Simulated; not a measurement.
**BW₂: energy over volume and cell shape**

How does the energy of BW₂ (I4/mcm, No. 140; 6 atoms in the cell) change over two coordinates at once? A grid of runs gives the map.

Computed with an electronic-structure code (DFT PBEsol, scalar-relativistic, plane waves, PAW, unless a step's input says otherwise).

71 further runs of the same task are left out: 71 set aside as unsound or not needed.

**What was measured.**

From a printed reference work, data compilation, original work of 1947, for a bulk crystal of BW2: lattice constant a 5.564 Å; lattice constant c 4.74 Å.

How close the calculation comes is told below.

### Step 1. The structure to begin with

The structure is tetragonal, space group I4/mcm (No. 140). The conventional cell has a = 5.568 Å, b = 5.568 Å, c = 4.744 Å, α = 90.00°, β = 90.00°, γ = 90.00°. B (site symmetry 422) is surrounded by 2 B at 2.37 Å and 8 W at 2.38 Å. Around W (site symmetry m2m) lie 4 B at 2.38 Å and 3 W at 2.66 to 2.69 Å.

As a file:

```xyz
6
Lattice="-2.7840 2.7840 2.3720 2.7840 -2.7840 2.3720 2.7840 2.7840 -2.3720" Properties=species:S:1:pos:R:3 pbc="T T T"
B     0.0000    0.0000    1.1860
B     0.0000    0.0000    3.5580
W     0.9421    3.7261    0.0000
W     1.8419    0.9421    0.0000
W     1.8419   -0.9421    2.3720
W     0.9421    1.8419    2.3720
```

Source of the structure: the Crystallography Open Database.

### Step 2. A first look at the start

input.yaml reads:

```yaml
crystal:
  lattice:
    - [-2.784, 2.784, 2.372]
    - [2.784, -2.784, 2.372]
    - [2.784, 2.784, -2.372]
  atoms:
    - { symbol: B, position: [0.25, 0.25, 0.0] }
    - { symbol: B, position: [0.75, 0.75, 0.0] }
    - { symbol: W, position: [0.6692, 0.1692, 0.8384] }
    - { symbol: W, position: [0.1692, 0.3308, 0.5] }
    - { symbol: W, position: [0.3308, 0.8308, 0.1616] }
    - { symbol: W, position: [0.8308, 0.6692, 0.5] }
basis:
  ecutwfc: 520.0
kpoints:
  mp_grid: { grid: [6, 6, 6] }
hamiltonian:
  xc: pbesol
scf:
  occupations: { method: gaussian, width: 0.1 }
output:
  forces: true
  stress: true
  eigenvalues: true
```

The run is started by

```bash
$ dft run input.yaml --threads 4 --pin off --max-ram 8192MiB --backend cpu --events-out ev --progress --plain --runs-dir out
```

Standard output, cut to the lines that bear on the results:

```text
[...]
SCF converged after 6 iterations
Free energy (F): -41333.419009 eV
[...]
E sigma→0 (E₀):  -41333.412849 eV
Entropy (-TS):   -0.012319 eV (-2.053 meV/atom)
Fermi energy:    21.630848 eV
[...]
--- Forces (eV/Å), atoms counted from 1 ---
  atom   1  B      0.00000000     0.00000000     0.00000000
  atom   2  B      0.00000000     0.00000000     0.00000000
  atom   3  W      0.05657253     0.05657253     0.00000000
  atom   4  W     -0.05657253     0.05657253     0.00000000
  atom   5  W     -0.05657253    -0.05657253    -0.00000000
  atom   6  W      0.05657253    -0.05657253     0.00000000
[...]
--- Stress (GPa, compression-positive) ---
       -4.302926       0.000000       0.000000
        0.000000      -4.302926      -0.000000
        0.000000       0.000000      -1.544252
  P = ⅓ Tr σ = -3.3834 GPa (-33.834 kbar)
--- Band table (eV; the first three rows and the last of 30) ---
[...]
```

Run time: 2 s. Hardware: 4 threads of Arm Neoverse V2, shared host; peak memory 0.44 GiB.

The probe gives pressure -3.4 GPa, largest force 0.08 eV/Å, gap on this mesh none (metal). The gap decides the next run's mesh: 10×10×10 points.

(Continued in part 2 of 3.)
